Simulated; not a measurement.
# MgO: levels of theory, part 2 of 4

The task, for MgO: compare levels of theory; the runs are relaxing the atoms, phonons and relaxing cell and atoms.

DFT PBE, scalar-relativistic, plane waves, PAW, and further levels as typed in the inputs. The steps go on from the part before.

### 4 Relaxing cell and atoms: LDA

The COD entry's cell or inner coordinates are ideal or old and differ from later refinements, so a difference from it is no clean test against experiment.

input.yaml

```yaml
crystal:
  lattice:
    - [0.0, 2.1085, 2.1085]
    - [2.1085, 0.0, 2.1085]
    - [2.1085, 2.1085, 0.0]
  atoms:
    - { symbol: Mg, position: [0.0, 0.0, 0.0] }
    - { symbol: O, position: [0.5, 0.5, 0.5] }
scf:
  occupations: { method: fixed }
output:
  forces: true
  stress: true
  eigenvalues: true
kpoints:
  mp_grid: { grid: [10, 10, 10] }
hamiltonian:
  xc: lda
relax:
  f_tol: 0.005
  cell: { stress_tol: 0.05 }
```

Launch:

```sh
> dft run input.yaml --threads 4 --pin off --max-ram 8192MiB --backend cpu --events-out ev --progress --plain --runs-dir out
```

The log of the run:

```text
Warning: RAYON_NUM_THREADS=4 ignored (pool sized by the plan → 4); use --threads N
Engine: dft, aarch64-unknown-linux-gnu
Pseudopotentials: kind: paw
Pseudopotential: Mg, paw, valence charge 10, recommended cutoff 420 eV (normal), Mg.paw
Pseudopotential: O, paw, valence charge 6, recommended cutoff 420 eV (normal), O.paw
Functional definition: SPW92
  exchange = slater_x
  correlation = pw_c
Crystal: 2 atoms, lattice volume = 18.748 Å³
Basis set: ecut = 420 eV, 339 PW (Γ)
Bands: 12, of which v1, the nominal top of the filled ones, is band 8 counted from 1 (7 counted from 0)
Symmetry: 48 space group operations
Space group: Fm-3m (ITA 225), of the structure as read, at distance tolerance 2.7e-5 Å
k-points: 47 of 1000
Non-local potential: Mg, projectors of the file, l = 0: 3, l = 1: 2, l = 2: 1
Non-local potential: O, projectors of the file, l = 0: 2, l = 1: 2, l = 2: 1
PAW form: soft (Blöchl's): semilocal exchange-correlation on the pseudo side does not see the compensation charge
PAW frozen core: Mg, regenerated for the run's functional, and the local potential with it (the file was generated under x = pbe(κ = 0.804, μ = 0.2195149727645171), c = pbe(β = 0.06672455060314922))
PAW frozen core: O, regenerated for the run's functional, and the local potential with it (the file was generated under x = pbe(κ = 0.804, μ = 0.2195149727645171), c = pbe(β = 0.06672455060314922))
PAW one-centre angular grid: Mg, 110 points (default); XC on 64 Gauss nodes
PAW one-centre angular grid: O, 110 points (default); XC on 64 Gauss nodes
Initial density: superposition of atomic densities (neutral atoms: chi_scale 0, normalization atom), corrected by the library's trained network
Initial wavefunctions: pseudopotential atomic-orbital guess
Functional: x = slater, c = lda
SCF iter   1: F=—  HF=-2460.066604 eV  |F-HF|=—  |Δ(HF+E_count)|=         —  Δρ=1.73e-2  dr2=4.49e-2  ethr=1.77e-3  ⟨swp⟩=4.6  Hψ=2971  notcnv=0  defer=74
preconditioner: auto → none  [insulator: Δε(μ)=4.471 eV  Ē_g=18.066 eV  n_scr=8 (ndim 8)  ℏωp=24.3 eV  f_vac=0.000  ε∞_Penn≈2.8]
SCF iter   2: F=—  HF=-2460.052603 eV  |F-HF|=—  |Δ(HF+E_count)|=   1.40e-2  Δρ=9.02e-3  dr2=8.22e-3  ethr=2.80e-4  ⟨swp⟩=2.4  Hψ=1178  notcnv=0  defer=91
SCF iter   3: F=—  HF=-2460.049696 eV  |F-HF|=—  |Δ(HF+E_count)|=   2.91e-3  Δρ=1.93e-3  dr2=3.84e-4  ethr=5.14e-5  ⟨swp⟩=2.0  Hψ=824  notcnv=0  defer=91
SCF iter   4: F=—  HF=-2460.049466 eV  |F-HF|=—  |Δ(HF+E_count)|=   2.30e-4  Δρ=3.84e-4  dr2=1.27e-5  ethr=2.40e-6  ⟨swp⟩=2.0  Hψ=998  notcnv=0  defer=90
SCF iter   5: F=—  HF=-2460.049462 eV  |F-HF|=—  |Δ(HF+E_count)|=   4.41e-6  Δρ=2.04e-5  dr2=5.05e-8  ethr=7.92e-8  ⟨swp⟩=2.2  Hψ=815  notcnv=0
SCF iter   6: F=-2460.049462 eV  HF=-2460.049462 eV  |F-HF|=2.79e-10  |Δ(HF+E_count)|=   2.01e-8  Δρ=2.92e-6  dr2=7.03e-10  ethr=3.16e-10  ⟨swp⟩=4.0  Hψ=2721  notcnv=0
SCF 1 converged in 6 iterations: F = -2460.049462 eV  dr2 = 7.03e-10
relax step   1: F+E_penalty+E_count = -2460.04946176 eV  Δ(F+E_penalty+E_count) = +0.000e0 eV  max|allowed force component| = 8.628e-30 eV/Å  Δτ_max = 0.0000 Å  P = -6.567 GPa  Ω = 18.748 Å³  (6 SCF iters, dr2 threshold 1.00e-7 eV, accepted)
Crystal: 2 atoms, lattice volume = 18.422 Å³
Initial density: handed on by an earlier stage of this run
Initial wavefunctions: those handed on with the density
iter 1 solved again at ethr=2.97e-6 eV; its pass at ethr=3.10e-3 eV (dr2=4.75e-4 eV) is discarded
SCF iter   1: F=—  HF=-2460.061907 eV  |F-HF|=—  |Δ(HF+E_count)|=         —  Δρ=1.84e-3  dr2=4.76e-4  ethr=2.97e-6  ⟨swp⟩=2.0  Hψ=3366  notcnv=0  defer=89
preconditioner: auto → none  [insulator: Δε(μ)=4.806 eV  Ē_g=18.407 eV  n_scr=8 (ndim 8)  ℏωp=24.5 eV  f_vac=0.000  ε∞_Penn≈2.8]
SCF iter   2: F=—  HF=-2460.061789 eV  |F-HF|=—  |Δ(HF+E_count)|=   1.18e-4  Δρ=9.05e-4  dr2=9.80e-5  ethr=2.97e-6  ⟨swp⟩=2.0  Hψ=836  notcnv=0  defer=85
SCF iter   3: F=—  HF=-2460.061762 eV  |F-HF|=—  |Δ(HF+E_count)|=   2.74e-5  Δρ=2.79e-4  dr2=7.97e-6  ethr=6.13e-7  ⟨swp⟩=2.0  Hψ=775  notcnv=0  defer=30
SCF iter   4: F=—  HF=-2460.061761 eV  |F-HF|=—  |Δ(HF+E_count)|=   7.43e-7  Δρ=5.53e-5  dr2=2.72e-7  ethr=4.98e-8  ⟨swp⟩=2.0  Hψ=749  notcnv=0  defer=46
SCF iter   5: F=-2460.061761 eV  HF=-2460.061761 eV  |F-HF|=3.61e-10  |Δ(HF+E_count)|=   2.94e-9  Δρ=4.44e-6  dr2=1.73e-9  ethr=1.25e-9  ⟨swp⟩=6.0  Hψ=2826  notcnv=0
SCF 2 converged in 5 iterations: F = -2460.061761 eV  dr2 = 1.73e-9
relax step   2: F+E_penalty+E_count = -2460.06176138 eV  Δ(F+E_penalty+E_count) = -1.230e-2 eV  max|allowed force component| = 7.067e-30 eV/Å  Δτ_max = 0.0000 Å  P = -3.773 GPa  Ω = 18.422 Å³  energy of the carried Pulay correction = +1.731e-3 eV  (5 SCF iters, dr2 threshold 2.00e-7 eV, accepted)
Crystal: 2 atoms, lattice volume = 17.998 Å³
iter 1 solved again at ethr=5.35e-6 eV; its pass at ethr=3.10e-3 eV (dr2=8.57e-4 eV) is discarded
SCF iter   1: F=—  HF=-2460.069129 eV  |F-HF|=—  |Δ(HF+E_count)|=         —  Δρ=2.56e-3  dr2=9.02e-4  ethr=5.35e-6  ⟨swp⟩=1.1  Hψ=3430  notcnv=0  defer=88
preconditioner: auto → none  [insulator: Δε(μ)=5.045 eV  Ē_g=18.681 eV  n_scr=8 (ndim 8)  ℏωp=24.8 eV  f_vac=0.000  ε∞_Penn≈2.8]
SCF iter   2: F=—  HF=-2460.068900 eV  |F-HF|=—  |Δ(HF+E_count)|=   2.29e-4  Δρ=1.24e-3  dr2=1.76e-4  ethr=5.35e-6  ⟨swp⟩=2.0  Hψ=838  notcnv=0  defer=92
SCF iter   3: F=—  HF=-2460.068847 eV  |F-HF|=—  |Δ(HF+E_count)|=   5.21e-5  Δρ=3.69e-4  dr2=1.33e-5  ethr=1.10e-6  ⟨swp⟩=2.0  Hψ=794  notcnv=0  defer=70
SCF iter   4: F=—  HF=-2460.068846 eV  |F-HF|=—  |Δ(HF+E_count)|=   1.52e-6  Δρ=7.03e-5  dr2=4.20e-7  ethr=8.32e-8  ⟨swp⟩=2.0  Hψ=748  notcnv=0  defer=83
SCF iter   5: F=-2460.068846 eV  HF=-2460.068846 eV  |F-HF|=9.34e-10  |Δ(HF+E_count)|=   1.34e-9  Δρ=5.61e-6  dr2=2.42e-9  ethr=1.25e-9  ⟨swp⟩=6.1  Hψ=2955  notcnv=0
SCF 3 converged in 5 iterations: F = -2460.068846 eV  dr2 = 2.42e-9
relax step   3: F+E_penalty+E_count = -2460.06884596 eV  Δ(F+E_penalty+E_count) = -7.085e-3 eV  max|allowed force component| = 2.169e-30 eV/Å  Δτ_max = 0.0000 Å  P = +0.215 GPa  Ω = 17.998 Å³  energy of the carried Pulay correction = +4.021e-3 eV  (5 SCF iters, dr2 threshold 2.00e-7 eV, accepted)
Crystal: 2 atoms, lattice volume = 18.021 Å³
iter 1 solved again at ethr=1.77e-8 eV; its pass at ethr=3.10e-3 eV (dr2=2.83e-6 eV) is discarded
SCF iter   1: F=—  HF=-2460.068739 eV  |F-HF|=—  |Δ(HF+E_count)|=         —  Δρ=1.40e-4  dr2=2.71e-6  ethr=1.77e-8  ⟨swp⟩=2.1  Hψ=3241  notcnv=0
preconditioner: auto → none  [insulator: Δε(μ)=5.014 eV  Ē_g=18.650 eV  n_scr=8 (ndim 8)  ℏωp=24.7 eV  f_vac=0.000  ε∞_Penn≈2.8]
SCF iter   2: F=—  HF=-2460.068738 eV  |F-HF|=—  |Δ(HF+E_count)|=   6.94e-7  Δρ=6.70e-5  dr2=5.29e-7  ethr=1.69e-8  ⟨swp⟩=2.0  Hψ=749  notcnv=0
SCF iter   3: F=-2460.068738 eV  HF=-2460.068738 eV  |F-HF|=1.00e-8  |Δ(HF+E_count)|=   1.61e-7  Δρ=1.80e-5  dr2=3.22e-8  ethr=7.23e-10  ⟨swp⟩=5.3  Hψ=2726  notcnv=0
SCF 4 converged in 3 iterations: F = -2460.068738 eV  dr2 = 3.22e-8
relax step   4: F+E_penalty+E_count = -2460.06873833 eV  Δ(F+E_penalty+E_count) = +1.076e-4 eV  max|allowed force component| = 1.670e-29 eV/Å  Δτ_max = 0.0000 Å  P = -0.006 GPa  Ω = 18.021 Å³  energy of the carried Pulay correction = +3.898e-3 eV  (3 SCF iters, dr2 threshold 1.16e-7 eV, accepted)
Initial wavefunctions: pseudopotential atomic-orbital guess (no wavefunctions were taken with the density)
iter 1 solved again at ethr=3.38e-8 eV; its pass at ethr=3.10e-3 eV (dr2=5.41e-6 eV) is discarded
SCF iter   1: F=—  HF=-2460.065660 eV  |F-HF|=—  |Δ(HF+E_count)|=         —  Δρ=3.73e-4  dr2=3.73e-6  ethr=3.38e-8  ⟨swp⟩=3.4  Hψ=4562  notcnv=0  defer=90
preconditioner: auto → none  [insulator: Δε(μ)=5.015 eV  Ē_g=18.651 eV  n_scr=8 (ndim 8)  ℏωp=24.7 eV  f_vac=0.000  ε∞_Penn≈2.8]
SCF iter   2: F=—  HF=-2460.065661 eV  |F-HF|=—  |Δ(HF+E_count)|=   3.95e-7  Δρ=1.72e-4  dr2=1.25e-6  ethr=2.33e-8  ⟨swp⟩=2.0  Hψ=750  notcnv=0  defer=63
SCF iter   3: F=—  HF=-2460.065661 eV  |F-HF|=—  |Δ(HF+E_count)|=   7.45e-8  Δρ=8.22e-5  dr2=2.18e-7  ethr=7.79e-9  ⟨swp⟩=2.0  Hψ=670  notcnv=0  defer=10
SCF iter   4: F=—  HF=-2460.065661 eV  |F-HF|=—  |Δ(HF+E_count)|=  9.25e-10  Δρ=4.98e-6  dr2=1.16e-9  ethr=1.36e-9  ⟨swp⟩=2.0  Hψ=751  notcnv=0  defer=10
SCF iter   5: F=-2460.065661 eV  HF=-2460.065661 eV  |F-HF|=1.05e-11  |Δ(HF+E_count)|=  2.18e-10  Δρ=4.74e-7  dr2=1.34e-11  ethr=1.00e-12  ⟨swp⟩=6.2  Hψ=3190  notcnv=0
SCF 5 converged in 5 iterations: F = -2460.065661 eV  dr2 = 1.34e-11
relax step   5: F+E_penalty+E_count = -2460.06566092 eV  Δ(F+E_penalty+E_count) = +3.077e-3 eV  max|allowed force component| = 2.853e-29 eV/Å  Δτ_max = 0.0000 Å  P = -0.329 GPa  Ω = 18.021 Å³  stress off target by 3.29e-1 GPa  SCF on the basis re-selected at this cell (its energy is not comparable with the rows above)  (5 SCF iters)
basis re-selected at this cell: Δ(F+E_penalty+E_count) = +3.077e-3 eV, ΔP = -0.323 GPa vs the last step (what re-selecting the basis moved, of the pressure what is left beyond the Pulay correction that the steps carried, after the strain that the cell walked since its last selection, with what the two solves' SCF thresholds leave and, on support functions, any second-order correction that the steps lacked; it is no measure of the basis error at this ecutwfc). This SCF's stress stands 3.29e-1 GPa from its target on what of the cell is left free (relax.cell.stress_tol is 5.00e-2 GPa) and its largest allowed force component is 2.85e-29 eV/Å (relax.f_tol is 5.00e-3 eV/Å): not within both, so this SCF does not close the relaxation
Crystal: 2 atoms, lattice volume = 17.987 Å³
iter 1 solved again at ethr=4.00e-8 eV; its pass at ethr=3.10e-3 eV (dr2=6.40e-6 eV) is discarded
SCF iter   1: F=—  HF=-2460.065872 eV  |F-HF|=—  |Δ(HF+E_count)|=         —  Δρ=2.12e-4  dr2=6.17e-6  ethr=4.00e-8  ⟨swp⟩=2.1  Hψ=3239  notcnv=0
preconditioner: auto → none  [insulator: Δε(μ)=5.036 eV  Ē_g=18.674 eV  n_scr=8 (ndim 8)  ℏωp=24.8 eV  f_vac=0.000  ε∞_Penn≈2.8]
SCF iter   2: F=—  HF=-2460.065871 eV  |F-HF|=—  |Δ(HF+E_count)|=   1.57e-6  Δρ=1.02e-4  dr2=1.20e-6  ethr=3.86e-8  ⟨swp⟩=2.0  Hψ=749  notcnv=0
SCF iter   3: F=-2460.065870 eV  HF=-2460.065870 eV  |F-HF|=2.04e-8  |Δ(HF+E_count)|=   3.56e-7  Δρ=2.94e-5  dr2=8.33e-8  ethr=1.25e-9  ⟨swp⟩=4.4  Hψ=2989  notcnv=0
SCF 6 converged in 3 iterations: F = -2460.065870 eV  dr2 = 8.33e-8
relax step   6: F+E_penalty+E_count = -2460.06587018 eV  Δ(F+E_penalty+E_count) = -2.093e-4 eV  max|allowed force component| = 1.772e-29 eV/Å  Δτ_max = 0.0000 Å  P = -0.003 GPa  Ω = 17.987 Å³  energy of the carried Pulay correction = +1.749e-4 eV  (3 SCF iters, dr2 threshold 2.00e-7 eV, accepted)
iter 1 solved again at ethr=2.80e-8 eV; its pass at ethr=3.10e-3 eV (dr2=4.47e-6 eV) is discarded
SCF iter   1: F=—  HF=-2460.065504 eV  |F-HF|=—  |Δ(HF+E_count)|=         —  Δρ=4.30e-5  dr2=1.00e-7  ethr=2.80e-8  ⟨swp⟩=3.4  Hψ=4575  notcnv=0  defer=90
preconditioner: auto → none  [insulator: Δε(μ)=5.034 eV  Ē_g=18.673 eV  n_scr=8 (ndim 8)  ℏωp=24.8 eV  f_vac=0.000  ε∞_Penn≈2.8]
SCF iter   2: F=—  HF=-2460.065503 eV  |F-HF|=—  |Δ(HF+E_count)|=   4.46e-7  Δρ=2.10e-5  dr2=2.58e-8  ethr=6.25e-10  ⟨swp⟩=1.6  Hψ=719  notcnv=0  defer=63
SCF iter   3: F=—  HF=-2460.065503 eV  |F-HF|=—  |Δ(HF+E_count)|=  5.32e-11  Δρ=8.54e-6  dr2=9.45e-9  ethr=1.61e-10  ⟨swp⟩=2.1  Hψ=708  notcnv=0  defer=63
SCF iter   4: F=—  HF=-2460.065503 eV  |F-HF|=—  |Δ(HF+E_count)|=   2.98e-9  Δρ=6.27e-7  dr2=2.87e-11  ethr=5.91e-11  ⟨swp⟩=2.0  Hψ=740  notcnv=0  defer=63
SCF iter   5: F=-2460.065503 eV  HF=-2460.065503 eV  |F-HF|=0.00e0  |Δ(HF+E_count)|=  2.73e-12  Δρ=1.39e-7  dr2=7.68e-13  ethr=1.00e-12  ⟨swp⟩=7.2  Hψ=2778  notcnv=0
SCF 7 converged in 5 iterations: F = -2460.065503 eV  dr2 = 7.68e-13
relax step   7: F+E_penalty+E_count = -2460.06550349 eV  Δ(F+E_penalty+E_count) = +3.667e-4 eV  max|allowed force component| = 7.593e-30 eV/Å  Δτ_max = 0.0000 Å  P = -0.014 GPa  Ω = 17.987 Å³  stress off target by 1.37e-2 GPa  SCF on the basis re-selected at this cell (its energy is not comparable with the rows above)  (5 SCF iters)
basis re-selected at this cell: Δ(F+E_penalty+E_count) = +3.667e-4 eV, ΔP = -0.011 GPa vs the last step (what re-selecting the basis moved, of the pressure what is left beyond the Pulay correction that the steps carried, after the strain that the cell walked since its last selection, with what the two solves' SCF thresholds leave and, on support functions, any second-order correction that the steps lacked; it is no measure of the basis error at this ecutwfc). This SCF's stress stands 1.37e-2 GPa from its target on what of the cell is left free (relax.cell.stress_tol is 5.00e-2 GPa) and its largest allowed force component is 7.59e-30 eV/Å (relax.f_tol is 5.00e-3 eV/Å): within both
SCF converged after 5 iterations
Free energy (F): -2460.065503 eV
Harris-Foulkes:  -2460.065503 eV  (|F-HF|=0.00e0)
Internal energy: -2460.065503 eV  (E = F + TS)
E sigma→0 (E₀):  -2460.065503 eV
Fermi energy:    8.240386 eV
--- Per-component energies (eV) ---
  E_band       = -287.658826
  E_kinetic    = 255.766867
  E_local      = -1577.315218  (includes V_loc(G=0)·N_el)
  E_nonlocal   = 145.613492
  E_hartree    = 543.387982
  E_xc         = -104.028565
  E_vxc        = -134.275419  (∫ρ·V_xc dr)
  E_paw        = -417.986446  (= ΣΔE_a)
  E_vpaw       = -64.227149  (= ΣTr[D̂ρ^β])
  E_aug_tail   = 0.002646  (compensation charges beyond the density's cutoff)
  E_ewald      = -1305.753662
  E_core_change = 0.247401  (= ΣΔE_core)
  E_smearing   = -0.000000  (= −TS)
  E_closure    = 0.000000  (closes the sum)
  Σ components = -2460.065503   (vs F -2460.065503, Δ=0.00e0)
--- Forces (eV/Å), atoms counted from 1 ---
  atom   1  Mg    -0.00000000     0.00000000    -0.00000000
  atom   2  O      0.00000000    -0.00000000     0.00000000
  max |Σ_I F_I| component: 1.43e-29 eV/Å
--- Stress (GPa, compression-positive) ---
       -0.013684      -0.000000      -0.000000
       -0.000000      -0.013684      -0.000000
       -0.000000      -0.000000      -0.013684
  P = ⅓ Tr σ = -0.0137 GPa (-0.137 kbar)
--- Band table (eV; the first three rows and the last of 47) ---
  k-point 0: bands = ["-63.1139", "-30.5085", "-30.5085", "-30.5085", "-8.9621", "8.2404", "8.2404", "8.2404", "13.2748", "23.9941", "23.9941", "23.9941"]
  k-point 1: bands = ["-63.1128", "-30.5186", "-30.5094", "-30.5094", "-8.8407", "7.5758", "8.1675", "8.1675", "13.8935", "22.7533", "24.2458", "24.2458"]
  k-point 2: bands = ["-63.1100", "-30.5451", "-30.5120", "-30.5120", "-8.5061", "6.2023", "7.9821", "7.9821", "15.0641", "21.2687", "24.7678", "24.7678"]
  k-point 46: bands = ["-63.0989", "-30.5785", "-30.5618", "-30.5455", "-7.1628", "4.7377", "5.5777", "6.4087", "19.2496", "20.2564", "20.5429", "24.4098"]
--- Relaxed structure (5 steps of the walk, 5 accepted, 2 SCFs on fresh bases) ---
  F+E_penalty+E_count = -2460.06550349 eV   max|allowed force component| = 7.593e-30 eV/Å   (the final SCF, on the basis selected at the relaxed cell)
  cell:  # Å, volume = 17.9875 Å³
    - [-6.623983642764266e-34, 2.0796006949357024, 2.0796006949357024]
    - [2.0796006949357024, -1.722872668622821e-33, 2.0796006949357024]
    - [2.0796006949357024, 2.0796006949357024, -3.47122219741012e-34]
  atoms:
    - { symbol: Mg, position: [-2.3786780002253933e-36, 3.8058848003727764e-36, 1.9029424001691626e-36] }
    - { symbol: O, position: [0.5, 0.5, 0.5] }
```

It took 2.4 s on 4 threads of Arm Neoverse V1, shared host; peak memory 0.27 GiB.

Step by step:

| step | energy from step 1 (eV/cell) | largest force component (eV/Å) | pressure (GPa) | volume (Å³) |
| --- | --- | --- | --- | --- |
| 1 | 0.0000 | 0.0000 | -6.57 | 18.75 |
| 2 | -0.0123 | 0.0000 | -3.77 | 18.42 |
| 3 | -0.0194 | 0.0000 | 0.22 | 18.00 |
| 4 | -0.0193 | 0.0000 | -0.01 | 18.02 |
| 5 | -0.0162 | 0.0000 | -0.33 | 18.02 |
| 6 | -0.0164 | 0.0000 | 0.00 | 17.99 |
| 7 | -0.0160 | 0.0000 | -0.01 | 17.99 |

Step 1 is the start. Steps 5, 7 each repeat the geometry before them on a plane-wave basis chosen anew, so the energy can jump there without any move.

Lengths and angles in the start's conventional setting:

|  | before | after | change |
| --- | --- | --- | --- |
| a (Å) | 4.217 | 4.159 | -1.4 % |
| b (Å) | 4.217 | 4.159 | -1.4 % |
| c (Å) | 4.217 | 4.159 | -1.4 % |
| volume (Å³/atom) | 9.37 | 8.99 | -4.1 % |
| shortest distance (Å) | 2.108 | 2.080 | -1.4 % |
| space group (0.01 Å) | Fm-3m | Fm-3m | same |

Forces and stress were held to the start's 48 operations: a distortion of lower symmetry was not tested.

(Part 2 of 4 ends here.)
